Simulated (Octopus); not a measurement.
# CO (carbon monoxide) at PBEsol (scalar, in the pseudopotentials, pseudodojo_pbesol potentials, PCM ε = 32.61, box margin 5 angstrom, extra states 0, grid spacing 0.15 angstrom, mix field default)

Aim: the energy change on altering one bond length of CO (carbon monoxide) at PBEsol (scalar, in the pseudopotentials, pseudodojo_pbesol potentials, PCM ε = 32.61, box margin 5 angstrom, extra states 0, grid spacing 0.15 angstrom, mix field default), from 2 runs. 

Program for the calculation: Octopus 16.4.

9 further runs of the same task are left out: 3 that didn't finish, 6 set aside as unsound or not needed.

**Experimental background.**

The most precise values are for electronically excited states of the gas, and each belongs to one isotopologue and one vibrational level. Term energies are counted from the lowest rovibrational level of $X\,^1\Sigma^+$.

For $^{13}\mathrm{C}^{17}\mathrm{O}$, Fourier-transform emission and vacuum-ultraviolet absorption spectra place the $v=0$ levels of $A\,^1\Pi$, $B\,^1\Sigma^+$ and $C\,^1\Sigma^+$ at $64757.7221 \pm 0.0010$, $86917.1236 \pm 0.0014$ and $91918.9416 \pm 0.0017\ \mathrm{cm^{-1}}$, the errors being one standard deviation of the fit only [3]. The absolute accuracy of the $B$ and $C$ energies is no better than $0.04\ \mathrm{cm^{-1}}$. The energy of $A\,^1\Pi$ between potential minima lies roughly $300\ \mathrm{cm^{-1}}$ above its $v=0$ term value, because the zero-point energy falls on excitation.

For $^{12}\mathrm{C}^{16}\mathrm{O}$, absorption and laser data give $A\,^1\Pi$ levels at $67675.9408 \pm 0.0006$ ($v=2$), $69088.368 \pm 0.018$ ($v=3$) and $70465.956 \pm 0.007\ \mathrm{cm^{-1}}$ ($v=4$) [6]. The successive spacings, $1412.43$ and $1377.59\ \mathrm{cm^{-1}}$, test an anharmonic potential curve rather than a harmonic frequency.

All these $A\,^1\Pi$ energies are deperturbed: the mixing with neighbouring states has been removed in a fit. They therefore compare with a calculation of the uncoupled state, not directly with observed lines. The mixing matters, since $I\,^1\Sigma^-$ ($v=3$) lies at $67696.79 \pm 0.03\ \mathrm{cm^{-1}}$ [6], only $21\ \mathrm{cm^{-1}}$ above $A\,^1\Pi$ ($v=2$).

The rotational constants of $^{13}\mathrm{C}^{17}\mathrm{O}$ include $1.493035 \pm 0.000018$ and $1.472586 \pm 0.000016\ \mathrm{cm^{-1}}$ for deperturbed $A\,^1\Pi$ with $v=0$ and $1$, and $1.8132349 \pm 0.0000093$ and $1.8095821 \pm 0.0000082\ \mathrm{cm^{-1}}$ for the $v=0$ levels of $B\,^1\Sigma^+$ and $C\,^1\Sigma^+$ [3]. They are to be compared with calculated $B_v$, using the masses of this isotopologue, and not with $B_e$.

For $d\,^3\Delta$ ($v=4$) in $^{12}\mathrm{C}^{16}\mathrm{O}$, absorption by gas at 900 K gives a spin-orbit constant of $-16.52 \pm 0.01\ \mathrm{cm^{-1}}$ and a spin-spin constant of $1.15 \pm 0.03\ \mathrm{cm^{-1}}$, from a fit that held the $A\,^1\Pi$ term energies and rotational constants at earlier values [1]. Both are effective parameters of that fit.

Higher up, laser photodissociation of $^{13}\mathrm{C}^{16}\mathrm{O}$ in a supersonic beam gives a band head at $107201.3 \pm 1.5\ \mathrm{cm^{-1}}$ for the $(5p\sigma)\,^1\Sigma^+$ state and an $R(0)$ line at $107291.4 \pm 1.5\ \mathrm{cm^{-1}}$ for $(5p\pi)\,^1\Pi$, both with $v'=0$ [5]. Neither is a vertical excitation energy.

The thermochemical values come from reference works and serve as general checks. At 298 K they are a formation enthalpy of $-110.54\ \mathrm{kJ/mol}$ [2], a combustion enthalpy of $-283.0\ \mathrm{kJ}$ per mole of CO [8] and a dissociation enthalpy of $256.9\ \mathrm{kcal/mol}$ [4], which is not a well depth. The standard entropy is $197.6\ \mathrm{J/(mol\,K)}$ [7].

The stretching band at $2090\ \mathrm{cm^{-1}}$ belongs to $\mathrm{C}^{18}\mathrm{O}$ formed in an electron-irradiated $^{13}\mathrm{C}^{18}\mathrm{O}{:}\mathrm{CS_2}$ ice at 7 K [9]. It is an anharmonic fundamental of a molecule in a solid, and so only an approximate guide to the free one.

Sources

[1] "VUV-synchrotron absorption studies of N$_2$ and CO at 900 K" (2015, arXiv:1501.03195)
[2] a printed reference work, on heat capacity and heats of formation for combustion
[3] "Fourier-transform spectroscopy of $^{13}$C$^{17}$O and deperturbation analysis of the A$^1\Pi$ ($\nu$ = 0 - 3) levels" (2022, arXiv:2204.11466)
[4] a printed reference work, on bond dissociation energies of gaseous molecules
[5] "Strong and selective isotope effect in the vacuum ultraviolet photodissociation branching ratios of carbon monoxide" (2019, doi:10.1038/s41467-019-11086-z)
[6] "Spectroscopy and perturbation analysis of the CO A$^1\Pi-$X$^1\Sigma^+$ (2,0), (3,0) and (4,0) bands" (2015, arXiv:1510.02509)
[7] a printed reference work, on thermochemical and physical properties of inorganic compounds
[8] a printed reference work, on standard thermochemical data of inorganic and organic substances
[9] "Ice origins of OCS and chemistry of CS2-bearing ice mantles" (2024, arXiv:2410.07736)

This is context; the session makes no direct comparison.

### 1 The system as given

CO has 2 atoms, charge 0, and is taken as a singlet. As SMILES, `[C-]#[O+]`. The shape is that of a PBE0-D4/def2-TZVP optimisation.

Bond lengths: C1–O2 1.123 Å.

### 2 Energy and gradient at PBEsol (scalar, in the pseudopotentials, pseudodojo_pbesol potentials, PCM ε = 32.61, box margin 5 angstrom, extra states 0, grid spacing 0.15 angstrom, mix field default)

The input, geometry.xyz:

```xyz
2

C      0.479900    -0.155100     0.247200
O     -0.479900     0.155100    -0.247200
```

Launch:

```
$ OMP_NUM_THREADS=1 octopus > gs.log
```

The log of the run:

```text
Version                : 16.4
[... 126 lines left out ...]
** Warning:
[... 7 lines left out ...]
** Warning:
[... 1 line left out ...]
**          This might produce convergence problems for solvated systems.
[... 26 lines left out ...]
Converged eigenvectors: 0
#  State  Eigenvalue [eV]  Occupation    Error
[... 9 lines left out ...]
Converged eigenvectors: 0
#  State  Eigenvalue [eV]  Occupation    Error
[... 71 lines left out ...]
Converged eigenvectors: 0
#  State  Eigenvalue [eV]  Occupation    Error
[... 9 lines left out ...]
Converged eigenvectors: 0
#  State  Eigenvalue [eV]  Occupation    Error
[... 6 lines left out ...]
Info: SCF converged in   48 iterations
** Warning:
**   Some of the states are not fully converged!
[... 1 line left out ...]
Octopus emitted 3 warnings.
```

It took 47 s on 1 thread of Arm Neoverse V2, shared host; peak memory 0.16 GiB.

### 3 The distorted shape at the same level

The input, geometry.xyz:

```xyz
2

C      0.431911    -0.139590     0.222480
O     -0.431911     0.139590    -0.222480
```

Launch:

```
$ OMP_NUM_THREADS=1 octopus > gs.log
```

The log of the run:

```text
Version                : 16.4
[... 129 lines left out ...]
** Warning:
[... 1 line left out ...]
**          This might produce convergence problems for solvated systems.
[... 26 lines left out ...]
Converged eigenvectors: 0
#  State  Eigenvalue [eV]  Occupation    Error
[... 9 lines left out ...]
Converged eigenvectors: 0
#  State  Eigenvalue [eV]  Occupation    Error
[... 71 lines left out ...]
Converged eigenvectors: 0
#  State  Eigenvalue [eV]  Occupation    Error
[... 9 lines left out ...]
Converged eigenvectors: 0
#  State  Eigenvalue [eV]  Occupation    Error
[... 6 lines left out ...]
Info: SCF converged in   39 iterations
** Warning:
**   Some of the states are not fully converged!
[... 1 line left out ...]
Octopus emitted 2 warnings.
```

It took 36 s on 1 thread of Arm Neoverse V2, shared host; peak memory 0.16 GiB.

### 4 Summary of results

At PBEsol (scalar, in the pseudopotentials, pseudodojo_pbesol potentials, PCM ε = 32.61, box margin 5 angstrom, extra states 0, grid spacing 0.15 angstrom, mix field default):

| quantity | value |
| --- | --- |
| first shape: total energy | -22.42688 Eh |
| first shape: dipole moment | 0.28 D |
| first shape: HOMO energy | -8.92 eV |
| first shape: solvent term in the energy | -1.1 kJ/mol |
| first shape: largest force on an atom | 1.470 eV/Å |
| distorted shape: total energy | -22.38531 Eh |
| distorted shape: dipole moment | 0.68 D |
| distorted shape: HOMO energy | -8.65 eV |
| distorted shape: solvent term in the energy | -1.8 kJ/mol |
| distorted shape: largest force on an atom | 22.425 eV/Å |
| energy change with the C1–O2 bond shortened from 1.123 to 1.011 Å | 1.131 eV |

In words: With the C1–O2 bond shortened from 1.123 to 1.011 Å the energy rises by 1.13 eV (109 kJ/mol). The first shape isn't relaxed at this level, so the change isn't measured from a minimum. The largest force (first shape) is 1.47 eV/Å: the shape isn't a stationary point for this species at this level.
